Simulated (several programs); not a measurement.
**CdS (F-43m) from semi-empirical methods to plane-wave DFT**

Measured values to be reproduced:
- band gap: 2.5 eV (direct gap at room temperature; 300 K; a printed reference work on band gaps of semiconductors and isotope table)

A 2-atom cell of CdS started from a crystallographic database, relaxed with r2SCAN in the unnamed code, was computed with several methods. The symmetry is F-43m (No. 216, cubic); conventional cell a = 5.878 Å, 25.39 Å³ an atom. Cd is surrounded by 4 S at 2.55 Å; S is surrounded by 4 Cd at 2.55 Å. No spin polarisation and no zero-point or thermal motion.

```
Cd S
1.0
     0.00000    2.93921    2.93921
     2.93921    0.00000    2.93921
     2.93921    2.93921    0.00000
Cd S
1 1
Direct
  0.00000 0.00000 0.00000
  0.25000 0.25000 0.25000
```

Gaps and times are for a single point on this cell; volume and bulk modulus come from each method's own relaxation or energy curve at fixed shape. Times are rough, from shared hosts (Arm Neoverse V1; Intel Xeon Platinum 8259CL CPU @ 2.50GHz; NVIDIA H100 80GB HBM3), and each method has its own mesh and cell size. A dagger marks a closed or tiny gap in a crystal that DFT finds insulating: a failure of the method or a wrong SCF state. A star marks a curve whose lowest point is an end point. PM6 (MOPAC), PM7 (MOPAC), GFN1-xTB (tblite), GFN2-xTB (tblite) treat a cluster of cells at its zone centre, which samples few k points: where these miss a band edge, the gap comes out too large for that reason alone. Gaps from k meshes are read at a limited set of points (mesh, symmetry points, PBE's band edges), so each method's own least gap may be somewhat smaller. Force fields have no electrons; where one was fitted to this phase, its volume and modulus reflect the fit. xTB and the PM methods were fitted mostly to molecules, and can miss a solid's gap by electronvolts. Minimal bases can be far off for gaps. Times of the plane-wave ladder aren't listed, since it ran on unlike processors and cards. GLLB-SC's gap includes the derivative discontinuity. G0W0 is at finite bands, cutoff and mesh. d marks a direct gap, i an indirect one (no mark: not told apart), a dash a value that wasn't computed or didn't pass its checks.

```
                               method              kind  gap (eV)  own volume (Å³/atom)  bulk modulus (GPa)  atoms computed  processor time
                               PBEsol         semilocal         –                 24.70                   –               2               –
             CdTeZnSeHgS0.sw (LAMMPS)       force field         –                 24.83                  61               2               –
 light PBE (260 eV and a coarse mesh)  light plane-wave    1.12 d                     –                   –               2             1 s
                    GFN1-xTB (tblite)     tight binding     0.00†                 27.24                  42         cluster               –
                                  PBE         semilocal    1.10 d                 26.02                  53               2               –
                    GFN2-xTB (tblite)     tight binding     0.34†                27.81*                 22*         cluster               –
                                  LDA         semilocal    0.81 d                 23.85                   –               2               –
                       PBE/SZV (CP2K)       small basis    0.85 d                 25.35                  74               2               –
               PBE/single zeta (GPAW)       small basis    1.11 d                     –                   –               2               –
                               r2SCAN         semilocal    1.54 d                 25.39                  61               2               –
                          PM7 (MOPAC)    semi-empirical      6.52                 25.70                 120         cluster               –
                       GLLB-SC (GPAW)   model potential      2.30                     –                   –               2               –
                      PBE/DZVP (CP2K)       small basis    1.06 d                 26.55                  53               2               –
                              PBE+SOC         semilocal    1.08 d                     –                   –               2               –
   G0W0@LDA (140 eV screening cutoff)         many-body      1.61                     –                   –               2               –
                          PM6 (MOPAC)    semi-empirical      2.62                     –                   –         cluster               –
G0W0@r2SCAN (180 eV screening cutoff)         many-body      2.18                     –                   –               2               –
 G0W0@HSE06 (180 eV screening cutoff)         many-body      2.47                     –                   –               2               –
  G0W0@PBE0 (180 eV screening cutoff)         many-body      2.67                     –                   –               2               –
                                 PBE0            hybrid    2.75 d                     –                   –               2               –
                                HSE06            hybrid    2.11 d                 25.55                   –               2               –
                             DDH-PBE0            hybrid    2.14 d                     –                   –               2               –
                              r2SCANh            hybrid    2.12 d                     –                   –               2               –
                              r2SCAN0            hybrid    3.01 d                     –                   –               2               –
                            HSE06+SOC            hybrid    2.10 d                     –                   –               2               –
   G0W0@PBE (220 eV screening cutoff)         many-body      1.79                     –                   –               2               –
```

Against HSE06 (2.11 eV) and with closed or daggered gaps left aside, the nearest gap at the points sampled is that of HSE06+SOC (-0.01 eV) and the farthest that of PM7 (MOPAC) (+4.41 eV). HSE06 is only a yardstick of convenience, and nearness to it can be luck.

Volumes against r2SCAN's: PBEsol -2.7 %, CdTeZnSeHgS0.sw (LAMMPS) -2.2 %, GFN1-xTB (tblite) +7.3 %, PBE +2.5 %, LDA -6.1 %, PBE/SZV (CP2K) -0.2 %, PM7 (MOPAC) +1.2 %, PBE/DZVP (CP2K) +4.6 %, HSE06 +0.6 %.

Comparison with experiment:
- Band gap, measured 2.5 eV: light PBE (260 eV and a coarse mesh) -1.38 eV, GFN1-xTB (tblite) -2.50 eV, PBE -1.40 eV, GFN2-xTB (tblite) -2.16 eV, LDA -1.69 eV, PBE/SZV (CP2K) -1.65 eV, PBE/single zeta (GPAW) -1.39 eV, r2SCAN -0.96 eV, PM7 (MOPAC) +4.02 eV, GLLB-SC (GPAW) -0.20 eV, PBE/DZVP (CP2K) -1.44 eV, PBE+SOC -1.42 eV, G0W0@LDA (140 eV screening cutoff) -0.89 eV, PM6 (MOPAC) +0.12 eV, G0W0@r2SCAN (180 eV screening cutoff) -0.32 eV, G0W0@HSE06 (180 eV screening cutoff) -0.03 eV, G0W0@PBE0 (180 eV screening cutoff) +0.17 eV, PBE0 +0.25 eV, HSE06 -0.39 eV, DDH-PBE0 -0.36 eV, r2SCANh -0.38 eV, r2SCAN0 +0.51 eV, HSE06+SOC -0.40 eV, G0W0@PBE (220 eV screening cutoff) -0.71 eV.
The calculations are for a static lattice; samples hold vibrations, temperature and, in optical gaps, excitons. A measured value is shown where most reports agree with it, and only for the quantities listed.

Only the rows marked +SOC include spin-orbit coupling.
